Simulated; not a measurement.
**NO₂ radical: energies up the ladder**

Aim: energies up the ladder, for NO₂ radical, with the cost of each level. Spin multiplicity 2.

Program: an electronic-structure code. Level of theory: the levels named in each step. These are calculated values, not measurements.

**The experiment to reproduce.**

Nitrogen dioxide is a bent molecule. In the gas phase, a compiled structure gives an N–O bond length of 1.188 ± 0.005 Å and an O–N–O angle of 134.10 ± 0.25° [4].

Its compiled enthalpy of formation from the elements, for the ideal gas at 0 K, is 8.59 ± 0.2 kcal/mol [1]. At 298 K, reference works give 34.23 ± 0.5 kJ/mol [2] and 7.93 kcal/mol [3]. The second of these is about 33 kJ/mol, so the two differ by roughly 1 kJ/mol, more than the uncertainty attached to the first. The molar heat capacity of the gas at constant volume is listed as 6.9 cal/(mol K) at room temperature [8].

The first adiabatic ionisation energy is 9.586 ± 0.002 eV [6] and the electron affinity 2.273 eV [7], both compiled values. The gas-phase proton affinity is tabulated as 591.0 kJ/mol [5]. For the oxygen 1s level, a compilation of gas-phase photoelectron data gives a binding energy of 541.3 eV [11].

The permanent electric dipole moment is listed as 0.316 × 10⁻¹⁸ esu cm, and the mean polarisability volume as 30.2 × 10⁻²⁵ cm³ [9].

In the near infrared, the ν₁+3ν₃ combination band of the main isotopologue, ¹⁶O¹⁴N¹⁶O, is centred at 5984.7 cm⁻¹, a value quoted from earlier work [10]. The same band of ¹⁸O¹⁴N¹⁸O was first observed at 5854 cm⁻¹, with a Fourier-transform spectrometer coupled to an optical cavity that lengthens the absorption path [10]. That measurement was made at room temperature on a gas mixture at a total pressure of 8.2 mbar, prepared by oxygen exchange between NO₂ and H₂¹⁸O [10]. Replacing both oxygen atoms thus lowers the band centre by about 131 cm⁻¹. Because of anharmonicity, both centres lie below the corresponding sums of harmonic wavenumbers.

Sources

[1] a printed reference work, on enthalpies of formation of small gas molecules
[2] a printed reference work, on thermodynamic properties of minerals and nitrogen compounds
[3] a printed reference work, on thermochemical properties of nickel, niobium and nitrogen compounds
[4] a printed reference work, on bond lengths and angles of inorganic molecules
[5] a printed reference work, on gas-phase proton affinities and ionisation energies
[6] a printed reference work, on ionisation energies of gas-phase atoms and small molecules
[7] a printed reference work, on electron affinities and ionization of atoms and molecules
[8] a printed reference work, on kinetic theory and specific heats of gases
[9] a printed reference work, on physical properties of adsorbate gases and vapors
[10] "Experimental observation of the ν1+3ν3 combination bands of 16O14N18O and 18O14N18O in the near infrared spectral region" (2024, doi:10.1016/j.heliyon.2024.e24853)
[11] a printed reference work, on core-level binding energies from photoelectron spectroscopy

Compared below:

NIST CCCBDB Release 22 (SRD 101), experimental dipoles reports, for the gas of NO2: dipole moment 0.316 D.

The results are compared with them further down.

**1. The system as given**

Bond lengths: O1–N2 1.181 Å, N2–O3 1.181 Å. Angles: O1–N2–O3 137.9°.

Coordinates:

```xyz
3

O     1.1058   -0.0893   -0.0039
N    -0.0107    0.2949   -0.0018
O    -1.0965   -0.1689    0.0055
```

**2. A rough first relaxation, PBE-D4/def2-SVP**

Contents of input.yaml:

```yaml
crystal:
  periodic: [false, false, false]
  atoms:
    - { symbol: O, position_ang: [1.10581, -0.08926, -0.00386] }
    - { symbol: "N", position_ang: [-0.01067, 0.29487, -0.00184] }
    - { symbol: O, position_ang: [-1.09647, -0.16888, 0.00547] }
magnetization:
  spin_polarized: true
  initial_magnetization: 1
basis:
  gaussian: { orbitals: def2-SVP }
hamiltonian:
  xc: pbe
  dispersion: d4
relax:
  f_tol: 0.03
  max_steps: 200
```

On the command line:

```console
dft run input.yaml --threads 2 --pin off --max-ram 5120MiB --backend cpu --events-out ev --progress --plain --runs-dir out
```

Standard output (excerpt; [...] marks lines left out):

```text
Warning: RAYON_NUM_THREADS=2 ignored (pool sized by the plan → 2); use --threads N
[...]
Functional definition: PBE
[...]
458 factors; their error is unknown
[...]
mean field -5571.12365921 eV, -204.7350182327 hartree, gradient 3.3e-5 eV, S^2 0.751208; 0 other end points of the search recorded, 0 dependent functions left out
[...]
reference -5571.12366863 eV, -204.7350185787 hartree; 12, 11 occupied and 30, 31 virtual orbitals, 458 factors
relax step   1: F+E_penalty+E_count = -5571.14858129 eV  Δ(F+E_penalty+E_count) = +0.000e0 eV  max|allowed force component| = 2.208e0 eV/Å  Δτ_max = 0.0000 Å  (27 SCF iters, accepted)
[...]
relax step   3: F+E_penalty+E_count = -5571.20725579 eV  Δ(F+E_penalty+E_count) = -9.155e-3 eV  max|allowed force component| = 1.940e-1 eV/Å  Δτ_max = 0.0113 Å  (29 SCF iters, accepted)
[...]
relax step   4: F+E_penalty+E_count = -5571.20874834 eV  Δ(F+E_penalty+E_count) = -1.493e-3 eV  max|allowed force component| = 6.330e-3 eV/Å  Δτ_max = 0.0062 Å  (29 SCF iters, accepted)
458 factors; their error is unknown
mean field -5571.18384446 eV, -204.7372299999 hartree, gradient 8.7e-6 eV, S^2 0.751311; 1 other end points of the search recorded, 0 dependent functions left out
[...]
reference -5571.18385388 eV, -204.7372303461 hartree; 12, 11 occupied and 30, 31 virtual orbitals, 458 factors
Total energy: -5571.20875776 eV, -204.7381455469 hartree
Atom 0 at     1.113787    -0.103622    -0.003800 Å, force    -0.006330     0.001452     0.000016 eV/Å
Atom 1 at    -0.011729     0.324133    -0.002023 Å, force     0.000121    -0.003357     0.000021 eV/Å
Atom 2 at    -1.103388    -0.183781     0.005593 Å, force     0.006209     0.001905    -0.000037 eV/Å
Dipole moment:    -0.001647     0.045522    -0.000284 e Å
```

It took 3 s on 2 threads of Intel Xeon Platinum 8259CL at 2.50GHz (Skylake/Cascade Lake), shared host; peak memory 0.12 GiB.

Relaxation path:

| step | energy from step 1 (eV) | largest force component (eV/Å) |
| --- | --- | --- |
| 1 | 0.0000 | 2.2077 |
| 2 | -0.0495 | 0.8884 |
| 3 | -0.0587 | 0.1940 |
| 4 | -0.0602 | 0.0063 |

Step 1 is the start.

Before: Bond lengths: O1–N2 1.181 Å, N2–O3 1.181 Å. Angles: O1–N2–O3 137.9°.

After: Bond lengths: O1–N2 1.204 Å, N2–O3 1.204 Å. Angles: O1–N2–O3 134.2°.

**3. Relaxation, PBE0-D4/def2-TZVPP**

Contents of input.yaml:

```yaml
crystal:
  periodic: [false, false, false]
  atoms:
    - { symbol: O, position_ang: [1.11378714, -0.10362235, -0.00380026] }
    - { symbol: "N", position_ang: [-0.01172879, 0.32413316, -0.00202258] }
    - { symbol: O, position_ang: [-1.10338835, -0.18378082, 0.00559284] }
magnetization:
  spin_polarized: true
  initial_magnetization: 1
basis:
  gaussian: { orbitals: def2-TZVPP }
hamiltonian:
  xc: pbe0
  dispersion: d4
relax:
  f_tol: 0.002
  max_steps: 150
```

On the command line:

```console
dft run input.yaml --threads 2 --pin off --max-ram 5120MiB --backend cpu --events-out ev --progress --plain --runs-dir out
```

Standard output (excerpt; [...] marks lines left out):

```text
Warning: RAYON_NUM_THREADS=2 ignored (pool sized by the plan → 2); use --threads N
[...]
Functional definition: PBE0
[...]
457 factors; their error is unknown
[...]
mean field -5577.03331023 eV, -204.9521939020 hartree, gradient 5.5e-5 eV, S^2 0.754507; 0 other end points of the search recorded, 0 dependent functions left out
[...]
reference -5577.03332433 eV, -204.9521944200 hartree; 12, 11 occupied and 81, 82 virtual orbitals, 457 factors
relax step   1: F+E_penalty+E_count = -5577.05348715 eV  Δ(F+E_penalty+E_count) = +0.000e0 eV  max|allowed force component| = 1.685e0 eV/Å  Δτ_max = 0.0000 Å  (34 SCF iters, accepted)
[...]
relax step   4: F+E_penalty+E_count = -5577.09259578 eV  Δ(F+E_penalty+E_count) = -1.512e-4 eV  max|allowed force component| = 7.933e-3 eV/Å  Δτ_max = 0.0022 Å  (38 SCF iters, accepted)
[...]
relax step   5: F+E_penalty+E_count = -5577.09259786 eV  Δ(F+E_penalty+E_count) = -2.077e-6 eV  max|allowed force component| = 2.428e-5 eV/Å  Δτ_max = 0.0002 Å  (41 SCF iters, accepted)
457 factors; their error is unknown
[...]
mean field -5577.07239668 eV, -204.9536303026 hartree, gradient 1.6e-5 eV, S^2 0.754113; 1 other end points of the search recorded, 0 dependent functions left out
[...]
reference -5577.07241076 eV, -204.9536308201 hartree; 12, 11 occupied and 81, 82 virtual orbitals, 457 factors
Total energy: -5577.09261194 eV, -204.9543731995 hartree
Atom 0 at     1.096176    -0.099731    -0.003755 Å, force    -0.000024    -0.000000     0.000000 eV/Å
Atom 1 at    -0.011402     0.315089    -0.001966 Å, force     0.000000    -0.000002     0.000000 eV/Å
Atom 2 at    -1.086105    -0.178628     0.005491 Å, force     0.000024     0.000002    -0.000000 eV/Å
Dipole moment:    -0.002539     0.070170    -0.000438 e Å
```

Wall time 8.7 s (2 threads of Intel Xeon Platinum 8259CL at 2.50GHz (Skylake/Cascade Lake), shared host); peak memory 0.16 GiB.

Step by step:

| step | E - E(step 1) (eV) | largest force component (eV/Å) |
| --- | --- | --- |
| 1 | 0.0000 | 1.6853 |
| 2 | -0.0368 | 0.4168 |
| 3 | -0.0390 | 0.0689 |
| 4 | -0.0391 | 0.0079 |
| 5 | -0.0391 | 0.0000 |

Step 1 is the start.

Before: Bond lengths: O1–N2 1.204 Å, N2–O3 1.204 Å. Angles: O1–N2–O3 134.2°.

After: Bond lengths: O1–N2 1.183 Å, N2–O3 1.183 Å. Angles: O1–N2–O3 134.8°.

**4. Frequencies, PBE0-D4/def2-TZVPP**

Contents of input.yaml:

```yaml
crystal:
  periodic: [false, false, false]
  atoms:
    - { symbol: O, position_ang: [1.09617643, -0.09973121, -0.00375456] }
    - { symbol: "N", position_ang: [-0.01140153, 0.31508938, -0.00196616] }
    - { symbol: O, position_ang: [-1.0861049, -0.17862818, 0.00549071] }
magnetization:
  spin_polarized: true
  initial_magnetization: 1
basis:
  gaussian: { orbitals: def2-TZVPP }
hamiltonian:
  xc: pbe0
  dispersion: d4
phonons: {}
```

On the command line:

```console
dft run input.yaml --threads 2 --pin off --max-ram 5120MiB --backend cpu --events-out ev --progress --plain --runs-dir out
```

Standard output (excerpt; [...] marks lines left out):

```text
Warning: RAYON_NUM_THREADS=2 ignored (pool sized by the plan → 2); use --threads N
[...]
[... 1 set-up line as earlier in the session ...]
[...]
457 factors; their error is unknown
[...]
mean field -5577.07239668 eV, -204.9536303026 hartree, gradient 4.9e-5 eV, S^2 0.754113; 0 other end points of the search recorded, 0 dependent functions left out
[...]
reference -5577.07241076 eV, -204.9536308201 hartree; 12, 11 occupied and 81, 82 virtual orbitals, 457 factors
[...]
457 factors; their error is unknown
mean field -5577.07235213 eV, -204.9536286654 hartree, gradient 1.8e-6 eV, S^2 0.754102; 0 other end points of the search recorded, 0 dependent functions left out
[...]
reference -5577.07236621 eV, -204.9536291828 hartree; 12, 11 occupied and 81, 82 virtual orbitals, 457 factors
[...]
457 factors; their error is unknown
[...]
457 factors; their error is unknown
mean field -5577.07223697 eV, -204.9536244332 hartree, gradient 2.6e-6 eV, S^2 0.754099; 0 other end points of the search recorded, 0 dependent functions left out
[...]
reference -5577.07225105 eV, -204.9536249506 hartree; 12, 11 occupied and 81, 82 virtual orbitals, 457 factors
[...]
457 factors; their error is unknown
[...]
mean field -5577.07223756 eV, -204.9536244548 hartree, gradient 2.9e-6 eV, S^2 0.754127; 0 other end points of the search recorded, 0 dependent functions left out
[...]
reference -5577.07225164 eV, -204.9536249723 hartree; 12, 11 occupied and 81, 82 virtual orbitals, 457 factors
Total energy: -5577.09261194 eV, -204.9543731995 hartree
Atom 0 at     1.096176    -0.099731    -0.003755 Å, force    -0.000028    -0.000000     0.000000 eV/Å
Atom 1 at    -0.011402     0.315089    -0.001966 Å, force     0.000000    -0.000001     0.000000 eV/Å
Atom 2 at    -1.086105    -0.178628     0.005491 Å, force     0.000028     0.000002    -0.000000 eV/Å
Dipole moment:    -0.002539     0.070171    -0.000438 e Å
Vibrations: 782.21 1442.64 1782.63 cm⁻¹, zero-point energy 0.248432 eV
```

It took 8.2 s on 2 threads of Intel Xeon Platinum 8259CL at 2.50GHz (Skylake/Cascade Lake), shared host; peak memory 0.16 GiB.

Harmonic frequencies (cm⁻¹; negative: imaginary): 782, 1443, 1783.

**5. Single point, PBE-D4/def2-TZVPP**

Edit input.yaml of step 4 so:

```diff
@@ -12,4 +12,3 @@
 hamiltonian:
-  xc: pbe0
+  xc: pbe
   dispersion: d4
-phonons: {}
```

On the command line:

```console
dft run input.yaml --threads 2 --pin off --max-ram 5120MiB --backend cpu --events-out ev --progress --plain --runs-dir out
```

Standard output:

```text
Warning: RAYON_NUM_THREADS=2 ignored (pool sized by the plan → 2); use --threads N
Engine: dft, x86_64-unknown-linux-gnu
[... 1 set-up line as earlier in the session ...]
  parameter kappa = 0.804
  parameter beta = 0.06672455060314922
  exchange = pbe_x(kappa = kappa, mu = beta*pi^2/3)
  correlation = pbe_c(beta = beta)
457 factors; their error is unknown
mean field evaluation 1: about -5575.3504 eV, gradient 2.9e1 eV
mean field evaluation 2: about -5569.3947 eV, gradient 5.2e1 eV
mean field evaluation 4: about -5577.8003 eV, gradient 1.2e0 eV
mean field evaluation 8: about -5577.8016 eV, gradient 1.2e-2 eV
mean field evaluation 16: about -5577.8016 eV, gradient 2.6e-5 eV
mean field -5577.80160200 eV, -204.9804281037 hartree, gradient 2.6e-5 eV, S^2 0.751600; 0 other end points of the search recorded, 0 dependent functions left out
reference -5577.80162119 eV, -204.9804288088 hartree; 12, 11 occupied and 81, 82 virtual orbitals, 457 factors
Total energy: -5577.82656462 eV, -204.9813454632 hartree
```

Run time: 1.2 s. Hardware: 2 threads of Intel Xeon Platinum 8259CL at 2.50GHz (Skylake/Cascade Lake), shared host; peak memory 0.14 GiB.

**6. Single point, r2SCAN-D4/def2-TZVPP**

Edit input.yaml of step 5 so:

```diff
@@ -12,3 +12,3 @@
 hamiltonian:
-  xc: pbe
+  xc: r2scan
   dispersion: d4
```

On the command line:

```console
dft run input.yaml --threads 2 --pin off --max-ram 5120MiB --backend cpu --events-out ev --progress --plain --runs-dir out
```

Standard output:

```text
Warning: RAYON_NUM_THREADS=2 ignored (pool sized by the plan → 2); use --threads N
[... 1 set-up line as earlier in the session ...]
Functional definition: r2SCAN
  parameter k0 = 0.174
  parameter k1 = 0.065
  parameter a1 = 4.9479
  exchange = r2scan_x(k0 = k0, k1 = k1, a1 = a1)
  correlation = r2scan_c
457 factors; their error is unknown
mean field evaluation 1: about -5578.3557 eV, gradient 2.7e1 eV
mean field evaluation 2: about -5573.9282 eV, gradient 4.6e1 eV
mean field evaluation 4: about -5580.4529 eV, gradient 9.5e-1 eV
mean field evaluation 8: about -5580.4548 eV, gradient 2.3e-2 eV
mean field evaluation 16: about -5580.4548 eV, gradient 8.0e-6 eV
mean field -5580.45477407 eV, -205.0779303791 hartree, gradient 7.9e-6 eV, S^2 0.753892; 0 other end points of the search recorded, 0 dependent functions left out
reference -5580.45477865 eV, -205.0779305471 hartree; 12, 11 occupied and 81, 82 virtual orbitals, 457 factors
Total energy: -5580.46049136 eV, -205.0781404854 hartree
```

It took 2.4 s on 2 threads of Intel Xeon Platinum 8259CL at 2.50GHz (Skylake/Cascade Lake), shared host; peak memory 0.17 GiB.

(Part 1 of 2 ends here.)
